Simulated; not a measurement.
**Zr, Zr36N defect cell: relaxing cell and atoms, single point and relaxing the atoms**

Aim: for Zr, Zr36N defect cell, 6 runs in a chain (relaxing cell and atoms, single point and relaxing the atoms).

Method: DFT PBEsol, scalar-relativistic, plane waves, PAW.

**What was measured.**

A printed reference work, data compilation reports, for a bulk crystal of Zr at 298.15 K: lattice constant a 3.232 Å; lattice constant c 5.147 Å.

How close the calculation comes is told below.

### 1 The structure to begin with

The structure is hexagonal, space group P6_3/mmc (No. 194). The conventional cell has a = 3.232 Å, b = 3.232 Å, c = 5.147 Å, α = 90.00°, β = 90.00°, γ = 120.00°. Zr (site symmetry -6m2) is surrounded by 12 Zr at 3.18 to 3.23 Å.

As a file:

```
Zr
1.0
     3.23200    0.00000    0.00000
    -1.61600    2.79899    0.00000
     0.00000    0.00000    5.14700
Zr
2
Direct
  0.33333 0.66667 0.25000
  0.66667 0.33333 0.75000
```

The structure rests on an entry of the Crystallography Open Database; cell or positions may have been set otherwise for this series.

### 2 Relaxing cell and atoms: Zr, no spin

Contents of input.yaml:

```yaml
crystal:
  lattice:
    - [3.232, 0.0, 0.0]
    - [-1.616, 2.798994105, 0.0]
    - [0.0, 0.0, 5.147]
  atoms:
    - { symbol: Zr, position: [0.3333333333, 0.6666666667, 0.25] }
    - { symbol: Zr, position: [0.6666666667, 0.3333333333, 0.75] }
scf:
  occupations: { method: methfessel_paxton, width: 0.1 }
output:
  forces: true
  stress: true
  eigenvalues: true
hamiltonian:
  xc: pbesol
kpoints:
  mp_grid: { grid: [16, 16, 10] }
relax:
  f_tol: 0.005
  adjacent_minimum: "off"
  cell: { stress_tol: 0.02 }
```

Command:

```
dft run input.yaml --threads 8 --pin off --max-ram 24576MiB --backend cpu --events-out ev --progress --plain --runs-dir out
```

The program printed:

```text
Warning: RAYON_NUM_THREADS=8 ignored (pool sized by the plan → 8); use --threads N
Engine: dft, x86_64-unknown-linux-gnu
Pseudopotentials: kind: paw
Pseudopotential: Zr, paw, valence charge 12, recommended cutoff 420 eV (normal), Zr.paw
Functional definition: PBEsol
  exchange = pbesol_x
  correlation = pbesol_c
Crystal: 2 atoms, lattice volume = 46.562 Å³
Basis set: ecut = 420 eV, 929 PW (Γ), exchange–correlation on 48×48×72 points (8 copies of the dense FFT grid, shifted against one another)
Bands: 16, of which v1, the nominal top of the filled ones, is band 12 counted from 1 (11 counted from 0)
Symmetry: 24 space group operations
Space group: P63/mmc (ITA 194), of the structure as read, at distance tolerance 3.6e-5 Å
k-points: 180 of 2560
Non-local potential: Zr, projectors of the file, l = 0: 3, l = 1: 2, l = 2: 2, l = 3: 2
PAW form: soft (Blöchl's): semilocal exchange-correlation on the pseudo side does not see the compensation charge
PAW frozen core: Zr, regenerated for the run's functional, and the local potential with it (the file was generated under x = pbe(κ = 0.804, μ = 0.2195149727645171), c = pbe(β = 0.06672455060314922))
PAW one-centre angular grid: Zr, 590 points (default); XC on 64 Gauss nodes
Initial density: superposition of atomic densities (neutral atoms: chi_scale 0, normalization atom), corrected by the library's trained network
Initial wavefunctions: pseudopotential atomic-orbital guess
Functional: x = pbesol(κ = 0.804, μ = 0.12345679012345678), c = pbesol(β = 0.046)
SCF iter   1: F=—  HF=-8257.256201 eV  |F-HF|=—  |Δ(HF+E_count)|=         —  Δρ=3.62e-3  dr2=2.76e-3  ethr=1.77e-3  ⟨swp⟩=4.8  Hψ=12200  notcnv=0
preconditioner: auto → Kerker (q_TF=auto, 2.443 Å⁻¹)  [metal: Δε(μ)=0.020 eV  Ē_g=3.150 eV  σ=0.100 eV  W_gap=0.17  n_scr=10 (ndim 8)  ℏωp=15.4 eV  f_vac=0.000  D(μ)=1.67/eV (n_scr^D=10)]
SCF iter   2: F=—  HF=-8257.254764 eV  |F-HF|=—  |Δ(HF+E_count)|=   1.44e-3  S|Δr|=    0.00e0  Δρ=2.07e-3  dr2=8.70e-4  ethr=1.15e-5  ⟨swp⟩=2.8  Hψ=6299  notcnv=0
SCF iter   3: F=—  HF=-8257.254789 eV  |F-HF|=—  |Δ(HF+E_count)|=   2.49e-5  S|Δr|=    0.00e0  Δρ=2.14e-4  dr2=1.66e-5  ethr=3.63e-6  ⟨swp⟩=2.6  Hψ=4491  notcnv=0
SCF iter   4: F=—  HF=-8257.254783 eV  |F-HF|=—  |Δ(HF+E_count)|=   6.12e-6  S|Δr|=    0.00e0  Δρ=7.10e-5  dr2=1.69e-6  ethr=6.92e-8  ⟨swp⟩=2.9  Hψ=4767  notcnv=0
SCF iter   5: F=-8257.254783 eV  HF=-8257.254783 eV  |F-HF|=1.10e-8  |Δ(HF+E_count)|=   2.66e-7  S|Δr|=    0.00e0  Δρ=9.59e-6  dr2=3.78e-8  ethr=4.17e-10  ⟨swp⟩=3.0  Hψ=11399  notcnv=0
SCF 1 converged in 5 iterations: F = -8257.254783 eV  dr2 = 3.78e-8
relax step   1: F+E_penalty+E_count = -8257.25478263 eV  Δ(F+E_penalty+E_count) = +0.000e0 eV  max|allowed force component| = 9.252e-18 eV/Å  Δτ_max = 0.0000 Å  P = -3.311 GPa  Ω = 46.562 Å³  (5 SCF iters, dr2 threshold 1.00e-7 eV, accepted)
Crystal: 2 atoms, lattice volume = 43.144 Å³
Basis set: ecut = 420 eV, 845 PW (Γ), exchange–correlation on 48×48×72 points (8 copies of the dense FFT grid, shifted against one another)
Initial density: handed on by an earlier stage of this run
Initial wavefunctions: those handed on with the density
iter 1 solved again at ethr=2.42e-6 eV; its pass at ethr=3.10e-3 eV (dr2=5.81e-4 eV) is discarded
SCF iter   1: F=—  HF=-8257.248950 eV  |F-HF|=—  |Δ(HF+E_count)|=         —  Δρ=1.33e-3  dr2=4.22e-4  ethr=2.42e-6  ⟨swp⟩=2.1  Hψ=21111  notcnv=0
preconditioner: auto → none  [metal: Δε(μ)=0.011 eV  Ē_g=3.348 eV  σ=0.100 eV  W_gap=0.09  n_scr=8 (ndim 8)  ℏωp=16.0 eV  f_vac=0.000  D(μ)=1.87/eV (n_scr^D=22)]
SCF iter   2: F=—  HF=-8257.248993 eV  |F-HF|=—  |Δ(HF+E_count)|=   4.31e-5  S|Δr|=    0.00e0  Δρ=4.98e-4  dr2=3.99e-5  ethr=1.76e-6  ⟨swp⟩=2.9  Hψ=5047  notcnv=0
SCF iter   3: F=—  HF=-8257.249046 eV  |F-HF|=—  |Δ(HF+E_count)|=   5.36e-5  S|Δr|=    0.00e0  Δρ=1.17e-4  dr2=2.08e-6  ethr=1.66e-7  ⟨swp⟩=2.2  Hψ=4977  notcnv=0
SCF iter   4: F=-8257.249051 eV  HF=-8257.249051 eV  |F-HF|=3.71e-10  |Δ(HF+E_count)|=   4.41e-6  S|Δr|=    0.00e0  Δρ=5.97e-6  dr2=3.55e-9  ethr=8.33e-10  ⟨swp⟩=5.1  Hψ=13228  notcnv=0
SCF 2 converged in 4 iterations: F = -8257.249051 eV  dr2 = 3.55e-9
relax step   2: F+E_penalty+E_count = -8257.24905086 eV  Δ(F+E_penalty+E_count) = +5.732e-3 eV  max|allowed force component| = 7.401e-17 eV/Å  Δτ_max = 0.0000 Å  P = +4.337 GPa  Ω = 43.144 Å³  energy of the carried Pulay correction = +3.237e-4 eV  (4 SCF iters, dr2 threshold 2.00e-7 eV, rejected (line search))
Crystal: 2 atoms, lattice volume = 45.003 Å³
Basis set: ecut = 420 eV, 881 PW (Γ), exchange–correlation on 48×48×72 points (8 copies of the dense FFT grid, shifted against one another)
iter 1 solved again at ethr=5.78e-7 eV; its pass at ethr=3.10e-3 eV (dr2=1.39e-4 eV) is discarded
SCF iter   1: F=—  HF=-8257.272416 eV  |F-HF|=—  |Δ(HF+E_count)|=         —  Δρ=7.67e-4  dr2=1.57e-4  ethr=5.78e-7  ⟨swp⟩=2.6  Hψ=20789  notcnv=0
preconditioner: auto → none  [metal: Δε(μ)=0.009 eV  Ē_g=3.231 eV  σ=0.100 eV  W_gap=0.08  n_scr=8 (ndim 8)  ℏωp=15.7 eV  f_vac=0.000  D(μ)=1.86/eV (n_scr^D=22)]
SCF iter   2: F=—  HF=-8257.272423 eV  |F-HF|=—  |Δ(HF+E_count)|=   7.02e-6  S|Δr|=    0.00e0  Δρ=2.74e-4  dr2=1.29e-5  ethr=5.78e-7  ⟨swp⟩=2.2  Hψ=4788  notcnv=0
SCF iter   3: F=—  HF=-8257.272437 eV  |F-HF|=—  |Δ(HF+E_count)|=   1.41e-5  S|Δr|=    0.00e0  Δρ=7.03e-5  dr2=8.18e-7  ethr=5.36e-8  ⟨swp⟩=2.2  Hψ=4849  notcnv=0
SCF iter   4: F=—  HF=-8257.272439 eV  |F-HF|=—  |Δ(HF+E_count)|=   1.64e-6  S|Δr|=    0.00e0  Δρ=3.29e-6  dr2=1.42e-9  ethr=3.41e-9  ⟨swp⟩=2.5  Hψ=4374  notcnv=0
SCF iter   5: F=—  HF=-8257.272439 eV  |F-HF|=—  |Δ(HF+E_count)|=  2.75e-10  S|Δr|=    0.00e0  Δρ=7.13e-7  dr2=5.46e-11  ethr=5.93e-12  ⟨swp⟩=2.4  Hψ=4937  notcnv=0
SCF iter   6: F=-8257.272439 eV  HF=-8257.272439 eV  |F-HF|=5.46e-12  |Δ(HF+E_count)|=  1.82e-12  S|Δr|=    0.00e0  Δρ=9.39e-8  dr2=1.62e-12  ethr=1.00e-12  ⟨swp⟩=5.0  Hψ=12154  notcnv=0
SCF 3 converged in 6 iterations: F = -8257.272439 eV  dr2 = 1.62e-12
relax step   3: F+E_penalty+E_count = -8257.27243876 eV  Δ(F+E_penalty+E_count) = -1.766e-2 eV  max|allowed force component| = 4.626e-18 eV/Å  Δτ_max = 0.0000 Å  P = -0.142 GPa  Ω = 45.003 Å³  energy of the carried Pulay correction = +1.440e-4 eV  (6 SCF iters, accepted)
Crystal: 2 atoms, lattice volume = 44.929 Å³
Basis set: ecut = 420 eV, 857 PW (Γ), exchange–correlation on 48×48×72 points (8 copies of the dense FFT grid, shifted against one another)
iter 1 solved again at ethr=3.36e-9 eV; its pass at ethr=3.10e-3 eV (dr2=8.06e-7 eV) is discarded
SCF iter   1: F=—  HF=-8257.272519 eV  |F-HF|=—  |Δ(HF+E_count)|=         —  Δρ=6.07e-5  dr2=9.12e-7  ethr=3.36e-9  ⟨swp⟩=3.0  Hψ=19360  notcnv=0
preconditioner: auto → none  [metal: Δε(μ)=0.003 eV  Ē_g=3.237 eV  σ=0.100 eV  W_gap=0.03  n_scr=8 (ndim 8)  ℏωp=15.7 eV  f_vac=0.000  D(μ)=1.87/eV (n_scr^D=22)]
SCF iter   2: F=—  HF=-8257.272513 eV  |F-HF|=—  |Δ(HF+E_count)|=   5.51e-6  S|Δr|=    0.00e0  Δρ=2.65e-5  dr2=1.20e-7  ethr=3.36e-9  ⟨swp⟩=2.2  Hψ=3976  notcnv=0
SCF iter   3: F=-8257.272513 eV  HF=-8257.272513 eV  |F-HF|=1.71e-9  |Δ(HF+E_count)|=   1.91e-8  S|Δr|=    0.00e0  Δρ=4.21e-6  dr2=2.18e-9  ethr=4.59e-10  ⟨swp⟩=4.5  Hψ=10360  notcnv=0
SCF 4 converged in 3 iterations: F = -8257.272513 eV  dr2 = 2.18e-9
relax step   4: F+E_penalty+E_count = -8257.27251344 eV  Δ(F+E_penalty+E_count) = -7.468e-5 eV  max|allowed force component| = 7.401e-17 eV/Å  Δτ_max = 0.0000 Å  P = +0.016 GPa  Ω = 44.929 Å³  energy of the carried Pulay correction = +1.508e-4 eV  (3 SCF iters, dr2 threshold 1.10e-7 eV, accepted)
Crystal: 2 atoms, lattice volume = 44.933 Å³
iter 1 solved again at ethr=1.09e-9 eV; its pass at ethr=3.10e-3 eV (dr2=2.61e-7 eV) is discarded
SCF iter   1: F=—  HF=-8257.272526 eV  |F-HF|=—  |Δ(HF+E_count)|=         —  Δρ=3.58e-5  dr2=3.44e-7  ethr=1.09e-9  ⟨swp⟩=3.0  Hψ=19169  notcnv=0
preconditioner: auto → none  [metal: Δε(μ)=0.006 eV  Ē_g=3.237 eV  σ=0.100 eV  W_gap=0.05  n_scr=8 (ndim 8)  ℏωp=15.7 eV  f_vac=0.000  D(μ)=1.88/eV (n_scr^D=22)]
SCF iter   2: F=—  HF=-8257.272520 eV  |F-HF|=—  |Δ(HF+E_count)|=   5.37e-6  S|Δr|=    0.00e0  Δρ=1.62e-5  dr2=4.44e-8  ethr=1.09e-9  ⟨swp⟩=2.1  Hψ=3391  notcnv=0
SCF iter   3: F=-8257.272520 eV  HF=-8257.272520 eV  |F-HF|=2.78e-10  |Δ(HF+E_count)|=   2.84e-9  S|Δr|=    0.00e0  Δρ=2.50e-6  dr2=7.34e-10  ethr=5.54e-11  ⟨swp⟩=4.0  Hψ=9693  notcnv=0
SCF 5 converged in 3 iterations: F = -8257.272520 eV  dr2 = 7.34e-10
relax step   5: F+E_penalty+E_count = -8257.27252031 eV  Δ(F+E_penalty+E_count) = -6.867e-6 eV  max|allowed force component| = 1.850e-16 eV/Å  Δτ_max = 0.0000 Å  P = +0.002 GPa  Ω = 44.933 Å³  energy of the carried Pulay correction = +1.503e-4 eV  (3 SCF iters, dr2 threshold 1.33e-8 eV, accepted)
Initial wavefunctions: pseudopotential atomic-orbital guess (no wavefunctions were taken with the density)
iter 1 solved again at ethr=6.50e-8 eV; its pass at ethr=3.10e-3 eV (dr2=1.56e-5 eV) is discarded
SCF iter   1: F=—  HF=-8257.272388 eV  |F-HF|=—  |Δ(HF+E_count)|=         —  Δρ=2.76e-5  dr2=3.87e-8  ethr=6.50e-8  ⟨swp⟩=3.6  Hψ=21465  notcnv=0
SCF iter   2: F=—  HF=-8257.272382 eV  |F-HF|=—  |Δ(HF+E_count)|=   5.21e-6  S|Δr|=    0.00e0  Δρ=1.37e-5  dr2=8.66e-9  ethr=1.61e-10  ⟨swp⟩=2.3  Hψ=4765  notcnv=0
SCF iter   3: F=—  HF=-8257.272382 eV  |F-HF|=—  |Δ(HF+E_count)|=   1.35e-8  S|Δr|=    0.00e0  Δρ=7.80e-7  dr2=7.50e-11  ethr=3.61e-11  ⟨swp⟩=2.0  Hψ=5037  notcnv=0
SCF iter   4: F=-8257.272382 eV  HF=-8257.272382 eV  |F-HF|=3.64e-12  |Δ(HF+E_count)|=  5.09e-11  S|Δr|=    0.00e0  Δρ=1.69e-7  dr2=2.94e-12  ethr=1.00e-12  ⟨swp⟩=3.0  Hψ=12587  notcnv=0
SCF 6 converged in 4 iterations: F = -8257.272382 eV  dr2 = 2.94e-12
relax step   6: F+E_penalty+E_count = -8257.27238239 eV  Δ(F+E_penalty+E_count) = +1.379e-4 eV  max|allowed force component| = 2.163e-16 eV/Å  Δτ_max = 0.0000 Å  P = -0.000 GPa  Ω = 44.933 Å³  stress off target by 4.75e-3 GPa  SCF on the basis re-selected at this cell (its energy is not comparable with the rows above)  (4 SCF iters)
basis re-selected at this cell: Δ(F+E_penalty+E_count) = +1.379e-4 eV, ΔP = -0.002 GPa vs the last step (what re-selecting the basis moved, of the pressure what is left beyond the Pulay correction that the steps carried, after the strain that the cell walked since its last selection, with what the two solves' SCF thresholds leave and, on support functions, any second-order correction that the steps lacked; it is no measure of the basis error at this ecutwfc). This SCF's stress stands 4.75e-3 GPa from its target on what of the cell is left free (relax.cell.stress_tol is 2.00e-2 GPa) and its largest allowed force component is 2.16e-16 eV/Å (relax.f_tol is 5.00e-3 eV/Å): within both
SCF converged after 4 iterations
Stability not checked: this state was not tested for a lower state beside it, because cold or Methfessel-Paxton smearing, or corrected tetrahedra, fill the levels in a way that the test cannot read (fill_not_monotonic; see scf.lower_state_search)
Free energy (F): -8257.272382 eV
Harris-Foulkes:  -8257.272382 eV  (|F-HF|=3.64e-12)
Internal energy: -8257.272665 eV  (E = F + TS)
E sigma→0 (E₀):  -8257.272453 eV
Entropy (-TS):   0.000282 eV (0.141 meV/atom)
Fermi energy:    14.469901 eV
--- Per-component energies (eV) ---
  E_band       = -180.695790
  E_kinetic    = 666.825718
  E_local      = -1222.908317  (includes V_loc(G=0)·N_el)
  E_nonlocal   = 164.727180
  E_hartree    = 377.606124
  E_xc         = -320.953430
  E_vxc        = -380.740987  (∫ρ·V_xc dr)
  E_paw        = -5800.609884  (= ΣΔE_a)
  E_vpaw       = -163.811690  (= ΣTr[D̂ρ^β])
  E_aug_tail   = 0.000048  (compensation charges beyond the density's cutoff)
  E_ewald      = -2122.291544
  E_core_change = 0.331441  (= ΣΔE_core)
  E_smearing   = 0.000282  (= −TS)
  E_closure    = 0.000000  (closes the sum)
  Σ components = -8257.272382   (vs F -8257.272382, Δ=0.00e0)
--- Forces (eV/Å), atoms counted from 1 ---
  atom   1  Zr     0.00000000    -0.00000000    -0.00000000
  atom   2  Zr    -0.00000000     0.00000000     0.00000000
  max |Σ_I F_I| component: 9.25e-18 eV/Å
--- Stress (GPa, compression-positive) ---
       -0.002379       0.000000       0.000000
        0.000000      -0.002379      -0.000000
        0.000000      -0.000000       0.004751
  P = ⅓ Tr σ = -0.0000 GPa (-0.000 kbar)
--- Band table (eV; the first three rows and the last of 180) ---
  k-point 0: bands = ["-34.1988", "-34.0226", "-12.8168", "-11.8334", "-11.8334", "-11.6937", "-11.6804", "-11.6804", "8.7314", "11.3190", "15.3338", "15.3338", "15.4133", "15.7207", "16.0451", "16.0451"]
  k-point 1: bands = ["-34.1946", "-34.0270", "-12.7912", "-11.8297", "-11.8297", "-11.7233", "-11.6842", "-11.6842", "8.8183", "11.3176", "15.2876", "15.2876", "15.3464", "15.5533", "15.9797", "15.9797"]
  k-point 2: bands = ["-34.1823", "-34.0398", "-12.7165", "-11.8189", "-11.8189", "-11.8088", "-11.6951", "-11.6951", "9.0712", "11.2920", "15.1506", "15.1613", "15.2017", "15.2017", "15.8122", "15.8122"]
  k-point 179: bands = ["-33.9967", "-33.9967", "-12.5665", "-12.5665", "-12.2948", "-12.2948", "-11.8735", "-11.8735", "12.7736", "12.7736", "13.3153", "13.3153", "14.4622", "14.4622", "16.5184", "16.5184"]
--- Relaxed structure (5 steps of the walk, 4 accepted, 1 SCFs on fresh bases) ---
  F+E_penalty+E_count = -8257.27238239 eV   max|allowed force component| = 2.163e-16 eV/Å   (the final SCF, on the basis selected at the relaxed cell)
  cell:  # Å, volume = 44.9326 Å³
    - [3.1854639542229086, 0.0, -2.3069671279758005e-34]
    - [-1.5927319771114543, 2.758692707196669, -8.444085745347693e-35]
    - [-3.673873702895374e-34, -3.673873702895374e-34, 5.113117009341747]
  atoms:
    - { symbol: Zr, position: [0.3333333333333333, 0.6666666666666666, 0.24999999999999997] }
    - { symbol: Zr, position: [0.6666666666666666, 0.3333333333333333, 0.75] }
```

Run time: 4.5 s. Hardware: 8 threads of Intel Xeon Platinum 8488C (Sapphire Rapids), shared host; peak memory 0.52 GiB.

Relaxation path:

| step | E - E(step 1) (eV/cell) | largest force component (eV/Å) | pressure (GPa) | volume (Å³) |
| --- | --- | --- | --- | --- |
| 1 | 0.0000 | 0.0000 | -3.31 | 46.56 |
| 2 | 0.0057 | 0.0000 | 4.34 | 43.14 |
| 3 | -0.0177 | 0.0000 | -0.14 | 45.00 |
| 4 | -0.0177 | 0.0000 | 0.02 | 44.93 |
| 5 | -0.0177 | 0.0000 | 0.00 | 44.93 |
| 6 | -0.0176 | 0.0000 | 0.00 | 44.93 |

Step 1 is the start. Step 6 repeats the geometry before it on a plane-wave basis chosen anew for that cell, so its energy need not be comparable with the rows above. Step 2 was tried and not accepted.

|  | before | after | change |
| --- | --- | --- | --- |
| a (Å) | 3.232 | 3.185 | -1.4 % |
| b (Å) | 3.232 | 3.185 | -1.4 % |
| c (Å) | 5.147 | 5.113 | -0.7 % |
| volume (Å³/atom) | 23.28 | 22.47 | -3.5 % |
| shortest distance (Å) | 3.179 | 3.149 | -0.9 % |
| space group (0.01 Å) | P6_3/mmc | P6_3/mmc | same |

Forces and stress were held to the start's 24 operations: a distortion of lower symmetry was not tested.

### 3 Single point

It takes the final geometry of step 2: a supercell is built.

Contents of input.yaml:

```yaml
crystal:
  lattice:
    - [9.5563918627, 0.0, 0.0]
    - [-4.7781959313, 8.2760781216, 0.0]
    - [0.0, 0.0, 10.2262340187]
  atoms:
    - { symbol: Zr, position: [0.111111111, 0.2222222223, 0.125] }
    - { symbol: Zr, position: [0.111111111, 0.2222222223, 0.625] }
    - { symbol: Zr, position: [0.111111111, 0.5555555557, 0.125] }
    - { symbol: Zr, position: [0.111111111, 0.5555555557, 0.625] }
    - { symbol: Zr, position: [0.111111111, 0.888888889, 0.125] }
    - { symbol: Zr, position: [0.111111111, 0.888888889, 0.625] }
    - { symbol: Zr, position: [0.4444444443, 0.2222222223, 0.125] }
    - { symbol: Zr, position: [0.4444444443, 0.2222222223, 0.625] }
    - { symbol: Zr, position: [0.4444444443, 0.5555555557, 0.125] }
    - { symbol: Zr, position: [0.4444444443, 0.5555555557, 0.625] }
    - { symbol: Zr, position: [0.4444444443, 0.888888889, 0.125] }
    - { symbol: Zr, position: [0.4444444443, 0.888888889, 0.625] }
    - { symbol: Zr, position: [0.7777777777, 0.2222222223, 0.125] }
    - { symbol: Zr, position: [0.7777777777, 0.2222222223, 0.625] }
    - { symbol: Zr, position: [0.7777777777, 0.5555555557, 0.125] }
    - { symbol: Zr, position: [0.7777777777, 0.5555555557, 0.625] }
    - { symbol: Zr, position: [0.7777777777, 0.888888889, 0.125] }
    - { symbol: Zr, position: [0.7777777777, 0.888888889, 0.625] }
    - { symbol: Zr, position: [0.2222222223, 0.111111111, 0.375] }
    - { symbol: Zr, position: [0.2222222223, 0.111111111, 0.875] }
    - { symbol: Zr, position: [0.2222222223, 0.4444444443, 0.375] }
    - { symbol: Zr, position: [0.2222222223, 0.4444444443, 0.875] }
    - { symbol: Zr, position: [0.2222222223, 0.7777777777, 0.375] }
    - { symbol: Zr, position: [0.2222222223, 0.7777777777, 0.875] }
    - { symbol: Zr, position: [0.5555555557, 0.111111111, 0.375] }
    - { symbol: Zr, position: [0.5555555557, 0.111111111, 0.875] }
    - { symbol: Zr, position: [0.5555555557, 0.4444444443, 0.375] }
    - { symbol: Zr, position: [0.5555555557, 0.4444444443, 0.875] }
    - { symbol: Zr, position: [0.5555555557, 0.7777777777, 0.375] }
    - { symbol: Zr, position: [0.5555555557, 0.7777777777, 0.875] }
    - { symbol: Zr, position: [0.888888889, 0.111111111, 0.375] }
    - { symbol: Zr, position: [0.888888889, 0.111111111, 0.875] }
    - { symbol: Zr, position: [0.888888889, 0.4444444443, 0.375] }
    - { symbol: Zr, position: [0.888888889, 0.4444444443, 0.875] }
    - { symbol: Zr, position: [0.888888889, 0.7777777777, 0.375] }
    - { symbol: Zr, position: [0.888888889, 0.7777777777, 0.875] }
scf:
  occupations: { method: methfessel_paxton, width: 0.1 }
output:
  forces: true
  stress: true
  eigenvalues: true
hamiltonian:
  xc: pbesol
kpoints:
  mp_grid: { grid: [4, 4, 4] }
```

Command:

```
dft run input.yaml --threads 8 --pin off --max-ram 24576MiB --backend cpu --events-out ev --progress --plain --runs-dir out
```

The program printed, shortened:

```text
[...]
SCF converged after 6 iterations
Stability not checked: this state was not tested for a lower state beside it, because cold or Methfessel-Paxton smearing, or corrected tetrahedra, fill the levels in a way that the test cannot read (fill_not_monotonic; see scf.lower_state_search)
Free energy (F): -148630.817960 eV
[...]
E sigma→0 (E₀):  -148630.816695 eV
Entropy (-TS):   -0.005059 eV (-0.141 meV/atom)
[...]
  atom   5  Zr    -0.00000000    -0.00000000    -0.00000000
  atom   6  Zr     0.00000000    -0.00000000    -0.00000000
  atom   7  Zr    -0.00000000    -0.00000000    -0.00000000
  atom   8  Zr     0.00000000    -0.00000000    -0.00000000
[...]
--- Stress (GPa, compression-positive) ---
        0.174505      -0.000000       0.000000
       -0.000000       0.174505       0.000000
        0.000000       0.000000      -0.321133
  P = ⅓ Tr σ = 0.0093 GPa (0.093 kbar)
--- Band table (eV; the first three rows and the last of 12) ---
[...]
```

It took 22 s on 8 threads of Intel Xeon Platinum 8488C (Sapphire Rapids), shared host; peak memory 8.7 GiB.

[end of part 1 of 4]
